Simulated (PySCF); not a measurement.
# One shape, several levels: NO2 (nitrogen dioxide)

We compute a comparison of 6 runs (U-wB97M-V/cc-pVTZ, UB3LYP/cc-pVTZ, UBHLYP/cc-pVTZ, UM06-2X/cc-pVTZ, UM06-L/cc-pVTZ, USVWN5/cc-pVTZ) of NO2 (nitrogen dioxide). Input form: a Python script.

The calculation is run with PySCF 2.14.0.

3 further runs of the same task are left out: 3 set aside as unsound or not needed. Runs told in other sessions of the task aren't counted.

**Experimental background.**

Nitrogen dioxide is a bent molecule. In the gas phase, a compiled structure gives an N–O bond length of 1.188 ± 0.005 Å and an O–N–O angle of 134.10 ± 0.25° [4].

Its compiled enthalpy of formation from the elements, for the ideal gas at 0 K, is 8.59 ± 0.2 kcal/mol [1]. At 298 K, reference works give 34.23 ± 0.5 kJ/mol [2] and 7.93 kcal/mol [3]. The second of these is about 33 kJ/mol, so the two differ by roughly 1 kJ/mol, more than the uncertainty attached to the first. The molar heat capacity of the gas at constant volume is listed as 6.9 cal/(mol K) at room temperature [8].

The first adiabatic ionisation energy is 9.586 ± 0.002 eV [6] and the electron affinity 2.273 eV [7], both compiled values. The gas-phase proton affinity is tabulated as 591.0 kJ/mol [5]. For the oxygen 1s level, a compilation of gas-phase photoelectron data gives a binding energy of 541.3 eV [11].

The permanent electric dipole moment is listed as 0.316 × 10⁻¹⁸ esu cm, and the mean polarisability volume as 30.2 × 10⁻²⁵ cm³ [9].

In the near infrared, the ν₁+3ν₃ combination band of the main isotopologue, ¹⁶O¹⁴N¹⁶O, is centred at 5984.7 cm⁻¹, a value quoted from earlier work [10]. The same band of ¹⁸O¹⁴N¹⁸O was first observed at 5854 cm⁻¹, with a Fourier-transform spectrometer coupled to an optical cavity that lengthens the absorption path [10]. That measurement was made at room temperature on a gas mixture at a total pressure of 8.2 mbar, prepared by oxygen exchange between NO₂ and H₂¹⁸O [10]. Replacing both oxygen atoms thus lowers the band centre by about 131 cm⁻¹. Because of anharmonicity, both centres lie below the corresponding sums of harmonic wavenumbers.

Sources

[1] a printed reference work, on enthalpies of formation of small gas molecules
[2] a printed reference work, on thermodynamic properties of minerals and nitrogen compounds
[3] a printed reference work, on thermochemical properties of nickel, niobium and nitrogen compounds
[4] a printed reference work, on bond lengths and angles of inorganic molecules
[5] a printed reference work, on gas-phase proton affinities and ionisation energies
[6] a printed reference work, on ionisation energies of gas-phase atoms and small molecules
[7] a printed reference work, on electron affinities and ionization of atoms and molecules
[8] a printed reference work, on kinetic theory and specific heats of gases
[9] a printed reference work, on physical properties of adsorbate gases and vapors
[10] "Experimental observation of the ν1+3ν3 combination bands of 16O14N18O and 18O14N18O in the near infrared spectral region" (2024, doi:10.1016/j.heliyon.2024.e24853)
[11] a printed reference work, on core-level binding energies from photoelectron spectroscopy

This is context; the session makes no direct comparison.

### Step 1. The structure to begin with

NO2 has 3 atoms, charge 0, and is taken as a doublet. As SMILES, `[O]N=O`. One bond was lengthened or shortened from a relaxed shape.

Bond lengths: O1–N2 1.181 Å, N2–O3 1.535 Å. Angles: O1–N2–O3 137.9°.

### Step 2. The energy at U-wB97M-V/cc-pVTZ (run 1)

run.py reads:

```python
from pyscf import gto, dft

mol = gto.M(
    atom='''
O      0.113467    -1.425172    -0.088049
N     -0.336103    -0.341162    -0.219399
O      0.046180     1.100790     0.141070
''',
    basis='cc-pvtz',
    spin=1,
    verbose=3,
    max_memory=1860,
)

mf = dft.UKS(mol)
mf.xc = 'wb97m-v'
mf.nlcgrids.level = 1
mf.grids.level = 5
mf.conv_tol = 1e-10
mf.kernel()
if not mf.converged:
    mf = mf.newton().run(mf.mo_coeff, mf.mo_occ)

energy = mf.e_tot
print('E(%s) = %.9f' % ('WB97M-V', energy))
```

Command:

```console
OMP_NUM_THREADS=1 python run.py
```

Standard output:

```text
WARN: HOMO -0.225008491408641 >= LUMO -0.225008491408639

converged SCF energy = -205.031324798889  <S^2> = 0.76966603  2S+1 = 2.0195703
E(WB97M-V) = -205.031324799
```

Run time: 89 s. Hardware: 1 thread of Intel Xeon Platinum 8259CL at 2.50GHz (Skylake/Cascade Lake), shared host; peak memory 0.49 GiB.

### Step 3. The energy at UB3LYP/cc-pVTZ (run 2)

input.py reads:

```python
from pyscf import gto, dft

mol = gto.M(
    atom='''
O        0.113467      -1.425172      -0.088049
N       -0.336103      -0.341162      -0.219399
O        0.046180       1.100790       0.141070
''',
    spin=1,
    max_memory=1860,
    verbose=4,
    basis='cc-pvtz',
)

mf = dft.UKS(mol, xc='b3lyp')
mf.grids.level = 5
mf.conv_tol = 1e-10
mf.kernel()
if not mf.converged:
    mf = mf.newton().run(mf.mo_coeff, mf.mo_occ)

energy = mf.e_tot
print('E = %.10f Eh' % energy)
```

Command:

```console
OMP_NUM_THREADS=1 python input.py
```

Standard output:

```text
PySCF version 2.14.0

[INPUT] num. atoms = 3
[INPUT] num. electrons = 23
[INPUT] charge = 0
[INPUT] spin (= nelec alpha-beta = 2S) = 1
[INPUT] symmetry False subgroup None
[INPUT] Mole.unit = angstrom
[INPUT] Symbol           X                Y                Z      unit          X                Y                Z       unit  Magmom
[INPUT]  1 O      0.113467000000  -1.425172000000  -0.088049000000 AA    0.214421554176  -2.693184760399  -0.166388495542 Bohr   0.0
[INPUT]  2 N     -0.336103000000  -0.341162000000  -0.219399000000 AA   -0.635142619645  -0.644702744109  -0.414604022003 Bohr   0.0
[INPUT]  3 O      0.046180000000   1.100790000000   0.141070000000 AA    0.087267552432   2.080191620660   0.266583664392 Bohr   0.0

nuclear repulsion = 57.752533805254
number of shells = 27
number of NR pGTOs = 126
number of NR cGTOs = 90
basis = cc-pvtz
ecp = {}

[... 111 lines left out ...]
converged SCF energy = -205.093677080502  <S^2> = 0.76763101  2S+1 = 2.017554
E = -205.0936770805 Eh
```

Wall time 25 s (1 thread of Intel Xeon Platinum 8259CL at 2.50GHz (Skylake/Cascade Lake), shared host); peak memory 0.44 GiB.

Runs 3 to 5 aren't shown in full; the table further down has their settings and results.

### Step 4. The energy at USVWN5/cc-pVTZ (run 6)

calc.py reads:

```python
from pyscf import gto, dft

mol = gto.M(
    atom=[
    ('O', (0.113467, -1.425172, -0.088049)),
    ('N', (-0.336103, -0.341162, -0.219399)),
    ('O', (0.046180, 1.100790, 0.141070)),
],
    spin=1,
    charge=0,
    verbose=3,
    basis='cc-pvtz',
    max_memory=1860,
)

mf = dft.UKS(mol, xc='svwn')
mf.grids.level = 5
mf.conv_tol = 1e-10
mf.kernel()
if not mf.converged:
    mf = mf.newton().run(mf.mo_coeff, mf.mo_occ)

etot = mf.e_tot
print('E(%s) = %.9f' % ('SVWN5', etot))
```

Command:

```console
OMP_NUM_THREADS=1 python calc.py
```

Standard output:

```text
converged SCF energy = -203.623179085911  <S^2> = 0.75415889  2S+1 = 2.0041546
E(SVWN5) = -203.623179086
```

Wall time 10 s (1 thread of Intel Xeon Platinum 8259CL at 2.50GHz (Skylake/Cascade Lake), shared host); peak memory 0.28 GiB.

### Step 5. Overview of the runs

```csv
run,level,nlc grid,energy (Eh),dipole moment (D),HOMO energy (eV),LUMO energy (eV),wall time
1,U-wB97M-V/cc-pVTZ,1,-205.031325,1.41,-11.20,-2.03,89 s
2,UB3LYP/cc-pVTZ,–,-205.093677,1.30,-8.76,-4.68,25 s
3,UBHLYP/cc-pVTZ,–,-204.960831,1.35,-10.61,-2.79,29 s
4,UM06-2X/cc-pVTZ,–,-204.996096,1.49,-10.62,-3.36,49 s
5,UM06-L/cc-pVTZ,–,-205.068007,1.30,-7.44,-5.25,35 s
6,USVWN5/cc-pVTZ,–,-203.623179,1.23,-7.30,-6.02,10 s
```

### Step 6. Summary of results

| quantity | value |
| --- | --- |
| run 6: total energy | -203.62318 Eh |
| run 6: dipole moment | 1.23 D |
| run 6: HOMO energy (highest over α and β) | -7.30 eV |
| run 6: LUMO energy (lowest over α and β) | -6.02 eV |
| run 6: ⟨S²⟩ | 0.754 |

The dipole moment (its size) runs from 1.23 D (USVWN5/cc-pVTZ) to 1.49 D (UM06-2X/cc-pVTZ). Totals of different functionals can't be ranked against each other. All runs together took 4 min, the longest 89 s.
